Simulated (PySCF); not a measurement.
# CH4S (SMILES CS): levels of theory compared

Wanted: a comparison of 6 runs (HF/3-21G, TPSS/STO-3G, PBE0/6-31G, B3LYP/6-31G*, PBE0/def2-SVP, wB97X/def2-SVPD) of CH4S. Input form: a Python script.

The results are computed with PySCF 2.14.0.

**Experimental background.**

The best-established values are the rotational constants of the main isotopologue, CH₃³²SH, from a global fit to the torsional states vₜ = 0, 1 and 2: A = 3.4279249 ± 0.0000017, B = 0.4320294 ± 0.0000032 and C = 0.4132203 ± 0.0000021 cm⁻¹ [1]. The work includes millimetre and submillimetre spectra of the gas, taken at room temperature and 20–40 µbar [1]. The constants belong to the rho-axis system, so calculated principal-axis values of A and B must be transformed before comparison; C is unaffected by that rotation.

The same fit gives the threefold term of the methyl torsional barrier as V₃ = 441.69136 ± 0.00024 cm⁻¹, and an earlier fit printed beside it is lower by about 0.25 cm⁻¹ [1]. A compiled value is 443.029 ± 0.07 cm⁻¹ [2]. These differences exceed the fitting errors, perhaps because V₃ depends on the other terms in the torsional model.

Reference works give a first ionisation potential of 9.440 ± 0.005 eV [3], a proton affinity of 773.4 kJ/mol [6] and a total dipole moment of 1.52 D [7]. The standard enthalpy of formation of the gas is listed as −22.34 [4] and −22.3 kJ/mol [5], which agree within rounding. Relative to a static calculation, zero-point motion lowers the proton affinity by roughly 20 kJ/mol and normally leaves B and C slightly below their equilibrium values.

The compiled bond lengths are old microwave results: C–S 1.8170 ± 0.0002 Å and S–H 1.3298 ± 0.004 Å [9]. The narrow C–S uncertainty does not cover the difference between effective and equilibrium structures. The C–H length of 1.1045 ± 0.002 Å [9] is doubtful, being longer than is usual for a methyl C–H bond. Also doubtful for the free molecule is the methyl proton shift of 2.00 ppm [8], since such shifts are commonly tabulated for solutions.

Sources

[1] "Rotational spectroscopy of methyl mercaptan CH$_3$$^{32}$SH at millimeter and submillimeter wavelengths" (2019, arXiv:1908.07790)
[2] a printed reference work, on internal rotation barriers of small gas-phase molecules
[3] a printed reference work, on ionization potentials of molecular species
[4] a printed reference work, on thermodynamic data of sulfur compounds
[5] a printed reference work, on standard thermodynamic properties of carbon compounds
[6] a printed reference work, on gas-phase proton affinities of small molecules
[7] a printed reference work, on selected electric dipole moments of small molecules
[8] a printed reference work, on organic acidities, proton shifts and infrared bands
[9] a printed reference work, on bond lengths and angles of small carbon compounds

The runs below aren't set against these values.

## (1) The molecule

CH4S has 6 atoms, charge 0, and is taken as a singlet. As SMILES, `CS`. The shape is that of a GFN2-xTB optimisation.

Bond lengths: C1–S2 1.821 Å, C1–H3 1.086 Å, C1–H4 1.085 Å, C1–H5 1.086 Å, S2–H6 1.331 Å. Angles: C1–S2–H6 96.2°, S2–C1–H3 109.7°, S2–C1–H4 106.4°, S2–C1–H5 109.7°, H3–C1–H4 110.0°, H3–C1–H5 111.0°, H4–C1–H5 110.0°.

## (2) Energy and forces at HF/3-21G (run 1)

The input, input.py:

```python
# CS
import pyscf.grad
from pyscf import gto, scf

molecule = gto.M(
    atom='''
C       -0.147600      -0.292240      -0.383640
S        0.566370       0.045410       1.257020
H       -1.177690       0.050770      -0.412920
H       -0.111630      -1.368700      -0.517730
H        0.446400       0.196670      -1.149940
H        0.424140       1.368100       1.207200
''',
    max_memory=1860,
    verbose=4,
    basis='3-21g',
)

mf = scf.RHF(molecule)
mf.conv_tol = 1e-10
mf.kernel()
if not mf.converged:
    mf = mf.newton().run(mf.mo_coeff, mf.mo_occ)

e_tot = mf.e_tot
print(f'total energy: {e_tot:.8f} hartree')
grad = mf.Gradients().kernel()
mf.analyze()
```

On the command line:

```bash
$ OMP_NUM_THREADS=1 python input.py
```

Log:

```text
PySCF version 2.14.0

[... 59 lines left out ...]
total energy: -435.52383664 hartree
[... 16 lines left out ...]
Two-electron Energy =                  220.640899517499918
[... 5 lines left out ...]
MO #2   energy= -11.2072948542253  occ= 2
[... 3 lines left out ...]
MO #6   energy= -6.57636419642426  occ= 2
[... 3 lines left out ...]
MO #10  energy= -0.60226770503618  occ= 2
[... 3 lines left out ...]
MO #14  energy= 0.193328074796121  occ= 0
[... 3 lines left out ...]
MO #18  energy= 0.322242276298092  occ= 0
[... 3 lines left out ...]
MO #22  energy= 0.753820707109553  occ= 0
[... 3 lines left out ...]
MO #26  energy= 1.20380439921328   occ= 0
[... 3 lines left out ...]
MO #30  energy= 1.9765606928003    occ= 0
 ** Mulliken pop on meta-lowdin orthogonal AOs  **
 ** Mulliken pop  **
pop of  0 C 1s            1.99969
pop of  0 C 2s            1.04923
pop of  0 C 3s            0.00101
pop of  0 C 2px           1.12109
pop of  0 C 2py           1.15315
pop of  0 C 2pz           1.01188
pop of  0 C 3px           0.00118
pop of  0 C 3py           0.00100
pop of  0 C 3pz           0.00149
pop of  1 S 1s            1.99999
pop of  1 S 2s            1.99981
pop of  1 S 3s            1.71325
pop of  1 S 4s            0.00597
pop of  1 S 2px           1.99994
pop of  1 S 2py           1.99982
pop of  1 S 2pz           1.99985
pop of  1 S 3px           1.85857
pop of  1 S 3py           1.14983
pop of  1 S 3pz           1.32288
pop of  1 S 4px           0.00322
pop of  1 S 4py           0.00935
pop of  1 S 4pz           0.00566
pop of  2 H 1s            0.87732
pop of  2 H 2s            0.01041
pop of  3 H 1s            0.86663
pop of  3 H 2s            0.01058
pop of  4 H 1s            0.87726
pop of  4 H 2s            0.01043
pop of  5 H 1s            0.93317
pop of  5 H 2s            0.00633
 ** Mulliken atomic charges  **
charge of    0C =     -0.33972
charge of    1S =     -0.06815
charge of    2H =      0.11227
charge of    3H =      0.12279
charge of    4H =      0.11231
charge of    5H =      0.06050
Dipole moment(X, Y, Z, Debye): -0.82831,  0.80680, -1.66451
```

Wall time 2 s (1 thread of Intel Xeon at 2.50GHz (Skylake/Cascade Lake), shared host); peak memory 0.12 GiB.

## (3) Energy and gradient at TPSS/STO-3G (run 2)

The input, input.xyz:

```xyz
6

C     -0.147600    -0.292240    -0.383640
S      0.566370     0.045410     1.257020
H     -1.177690     0.050770    -0.412920
H     -0.111630    -1.368700    -0.517730
H      0.446400     0.196670    -1.149940
H      0.424140     1.368100     1.207200
```

The input, run.py:

```python
from pyscf import gto, dft

mol = gto.M(
    atom='input.xyz',
    verbose=3,
    basis='sto-3g',
    max_memory=1860,
    charge=0,
)

myscf = dft.RKS(mol)
myscf.xc = 'tpss'
myscf.conv_tol = 1e-10
myscf.grids.level = 5
myscf.kernel()
if not myscf.converged:
    myscf = myscf.newton().run(myscf.mo_coeff, myscf.mo_occ)

e_tot = myscf.e_tot
print('E = %.10f Eh' % e_tot)
grad = myscf.nuc_grad_method().kernel()
myscf.analyze()
```

On the command line:

```bash
$ OMP_NUM_THREADS=1 python run.py
```

Log:

```text
converged SCF energy = -433.838708988553
E = -433.8387089886 Eh
--------------- RKS gradients ---------------
         x                y                z
0 C    -0.0075809569    -0.0078872433    -0.0186861475
1 S    -0.0090418452     0.0244098137    -0.0150321269
2 H     0.0149356670    -0.0031093183     0.0074704684
3 H     0.0012848819     0.0132806597     0.0054438938
4 H    -0.0037428921    -0.0048834839     0.0160189110
5 H     0.0041429781    -0.0218076566     0.0047880224
----------------------------------------------
**** MO energy ****
MO #1   energy= -87.1935775349239  occ= 2
MO #2   energy= -9.82953754884033  occ= 2
MO #3   energy= -7.38076184112119  occ= 2
MO #4   energy= -5.36073253121959  occ= 2
MO #5   energy= -5.35299229696505  occ= 2
MO #6   energy= -5.33372356344674  occ= 2
MO #7   energy= -0.666123509024356 occ= 2
MO #8   energy= -0.53622206932516  occ= 2
MO #9   energy= -0.359081866405342 occ= 2
MO #10  energy= -0.349101398980999 occ= 2
MO #11  energy= -0.294625158978768 occ= 2
MO #12  energy= -0.199205001494684 occ= 2
MO #13  energy= -0.0762528401960172 occ= 2
MO #14  energy= 0.208107838691042  occ= 0
MO #15  energy= 0.270046762589756  occ= 0
MO #16  energy= 0.435529306022944  occ= 0
MO #17  energy= 0.439271798051014  occ= 0
MO #18  energy= 0.454941144682018  occ= 0
 ** Mulliken atomic charges  **
charge of    0C =     -0.19697
charge of    1S =      0.10420
charge of    2H =      0.04310
charge of    3H =      0.05051
charge of    4H =      0.04312
charge of    5H =     -0.04396
Dipole moment(X, Y, Z, Debye): -0.36111,  0.51511, -0.69309
```

It took 12 s on 1 thread of Intel Xeon at 2.50GHz (Skylake/Cascade Lake), shared host; peak memory 0.28 GiB.

Run 3 isn't shown in full; the table further down has it.

## (4) Energy and gradient at B3LYP/6-31G(d) (Cartesian functions) (run 4)

The input, input.py:

```python
import pyscf.grad
from pyscf import gto, dft

system = gto.Mole()
system.atom = '''
C       -0.147600      -0.292240      -0.383640
S        0.566370       0.045410       1.257020
H       -1.177690       0.050770      -0.412920
H       -0.111630      -1.368700      -0.517730
H        0.446400       0.196670      -1.149940
H        0.424140       1.368100       1.207200
'''
system.basis = '6-31g*'
system.charge = 0
system.verbose = 4
system.max_memory = 1860
system.cart = True
system.build()

calc0 = dft.RKS(system, xc='b3lyp')
calc0.conv_tol = 1e-10
calc0.grids.level = 5
calc0.kernel()
if not calc0.converged:
    calc0 = calc0.newton().run(calc0.mo_coeff, calc0.mo_occ)

e_tot = calc0.e_tot
print('E = %.10f Eh' % e_tot)
grad = calc0.Gradients().kernel()
calc0.analyze()
```

On the command line:

```bash
$ OMP_NUM_THREADS=1 python input.py
```

Log:

```text
PySCF version 2.14.0

[... 91 lines left out ...]
One-electron Energy =                 -715.507457484767883
[... 6 lines left out ...]
MO #2   energy= -10.2146142149676  occ= 2
[... 4 lines left out ...]
MO #7   energy= -0.783180144434017 occ= 2
[... 4 lines left out ...]
MO #12  energy= -0.331934702845309 occ= 2
[... 4 lines left out ...]
MO #17  energy= 0.146551547956898  occ= 0
[... 4 lines left out ...]
MO #22  energy= 0.387479817778535  occ= 0
[... 4 lines left out ...]
MO #27  energy= 0.771525645603973  occ= 0
[... 4 lines left out ...]
MO #32  energy= 0.903913484975909  occ= 0
[... 4 lines left out ...]
MO #37  energy= 1.70597894722201   occ= 0
[... 4 lines left out ...]
MO #42  energy= 4.17541585753182   occ= 0
[... 12 lines left out ...]
pop of  0  C 3dxy         0.00097
pop of  0  C 3dxz         0.00172
pop of  0  C 3dyy         0.00133
pop of  0  C 3dyz         0.00067
pop of  0  C 3dzz         0.00147
pop of  1  S 1s           1.99999
pop of  1  S 2s           1.99970
pop of  1  S 3s           1.71786
pop of  1  S 4s           0.00678
pop of  1  S 2px          1.99994
pop of  1  S 2py          1.99988
pop of  1  S 2pz          1.99987
pop of  1  S 3px          1.85205
pop of  1  S 3py          1.14889
pop of  1  S 3pz          1.30846
pop of  1  S 4px          0.00337
pop of  1  S 4py          0.01375
pop of  1  S 4pz          0.00689
pop of  1  S 3dxx         0.00298
pop of  1  S 3dxy         0.00111
pop of  1  S 3dxz         0.00394
pop of  1  S 3dyy         0.00805
pop of  1  S 3dyz         0.00152
pop of  1  S 3dzz         0.00504
pop of  2  H 1s           0.87456
pop of  2  H 2s           0.00848
pop of  3  H 1s           0.86512
pop of  3  H 2s           0.00849
pop of  4  H 1s           0.87450
pop of  4  H 2s           0.00844
pop of  5  H 1s           0.91622
pop of  5  H 2s           0.00841
 ** Mulliken atomic charges  **
charge of    0C =     -0.35570
charge of    1S =     -0.08007
charge of    2H =      0.11696
charge of    3H =      0.12639
charge of    4H =      0.11706
charge of    5H =      0.07537
Dipole moment(X, Y, Z, Debye): -0.72801,  0.61968, -1.48076
```

Wall time 16 s (1 thread of Intel Xeon at 2.50GHz (Skylake/Cascade Lake), shared host); peak memory 0.46 GiB.

Run 5 isn't shown in full; the table further down has it.

## (5) Energy and gradient at wB97X/def2-SVPD (run 6)

The input, job.py:

```python
import pyscf.grad
from pyscf import gto, dft

system = gto.M(
    atom='''
C     -0.147600    -0.292240    -0.383640
S      0.566370     0.045410     1.257020
H     -1.177690     0.050770    -0.412920
H     -0.111630    -1.368700    -0.517730
H      0.446400     0.196670    -1.149940
H      0.424140     1.368100     1.207200
''',
    verbose=4,
    max_memory=1860,
    spin=0,
    charge=0,
    basis='def2-svpd',
)

mf = dft.RKS(system, xc='wb97x')
mf.grids.level = 5
mf.conv_tol = 1e-10
mf.kernel()
if not mf.converged:
    mf = mf.newton().run(mf.mo_coeff, mf.mo_occ)

e_tot = mf.e_tot
print('E(%s) = %.9f' % ('WB97X', e_tot))
grad = mf.Gradients().kernel()
dip = mf.dip_moment()
pop, q = mf.mulliken_pop()
```

On the command line:

```bash
$ OMP_NUM_THREADS=1 python job.py
```

Log:

```text
PySCF version 2.14.0

[... 73 lines left out ...]
converged SCF energy = -438.537703292706
[... 14 lines left out ...]
Dipole moment(X, Y, Z, Debye): -0.69557,  0.48903, -1.43527
[... 47 lines left out ...]
pop of  1 S 4dx2-y2       0.01751
pop of  2 H 1s            0.74764
pop of  2 H 2s            0.19032
pop of  2 H 2px           0.01429
pop of  2 H 2py           0.00569
pop of  2 H 2pz           0.00363
pop of  2 H 3px           0.04619
pop of  2 H 3py           0.01273
pop of  2 H 3pz          -0.00419
pop of  3 H 1s            0.74617
pop of  3 H 2s            0.19661
pop of  3 H 2px           0.00456
pop of  3 H 2py           0.01549
pop of  3 H 2pz           0.00388
pop of  3 H 3px           0.01931
pop of  3 H 3py           0.04107
pop of  3 H 3pz           0.00172
pop of  4 H 1s            0.74776
pop of  4 H 2s            0.19077
pop of  4 H 2px           0.00786
pop of  4 H 2py           0.00685
pop of  4 H 2pz           0.00890
pop of  4 H 3px           0.02272
pop of  4 H 3py           0.01680
pop of  4 H 3pz           0.01527
pop of  5 H 1s            0.72296
pop of  5 H 2s            0.03517
pop of  5 H 2px           0.00809
pop of  5 H 2py           0.01779
pop of  5 H 2pz           0.00427
pop of  5 H 3px           0.01676
pop of  5 H 3py           0.01281
pop of  5 H 3pz          -0.01165
 ** Mulliken atomic charges  **
charge of    0C =      0.21953
charge of    1S =     -0.35128
charge of    2H =     -0.01630
charge of    3H =     -0.02882
charge of    4H =     -0.01693
charge of    5H =      0.19381
```

Run time: 42 s. Hardware: 1 thread of Intel Xeon at 2.50GHz (Skylake/Cascade Lake), shared host; peak memory 0.77 GiB.

## (6) All runs side by side

```tsv
run	level	integration grid	Cartesian functions	energy (Eh)	dipole moment (D)	HOMO energy (eV)	LUMO energy (eV)	wall time
1	HF/3-21G	–	no	-435.523837	2.03	-9.86	5.26	2 s
2	TPSS/STO-3G	5	no	-433.838709	0.94	-2.07	5.66	12 s
3	PBE0/6-31G	5	no	-438.444759	2.10	-6.77	1.35	13 s
4	B3LYP/6-31G* (Cartesian functions)	5	yes	-438.697704	1.76	-6.40	0.84	16 s
5	PBE0/def2-SVP	5	no	-438.350448	1.62	-6.58	1.14	20 s
6	wB97X/def2-SVPD	5	no	-438.537703	1.67	-9.25	2.14	42 s
```

## (7) Summary of results

```
                       quantity          value
            run 6: total energy  -438.53770 Eh
           run 6: dipole moment         1.67 D
             run 6: HOMO energy       -9.25 eV
             run 6: LUMO energy        2.14 eV
           run 6: HOMO–LUMO gap       11.39 eV
run 6: largest force on an atom     0.756 eV/Å
```

In words: The dipole moment (its size) runs from 0.94 D (TPSS/STO-3G) to 2.10 D (PBE0/6-31G). The two ends differ in method and basis. The HOMO–LUMO gap runs from 7.24 eV (B3LYP/6-31G*) to 15.12 eV (HF/3-21G). Totals of different functionals can't be ranked against each other. In run 2 the basis is minimal, so the values are rough. All runs together took 1.7 min, the longest 42 s.
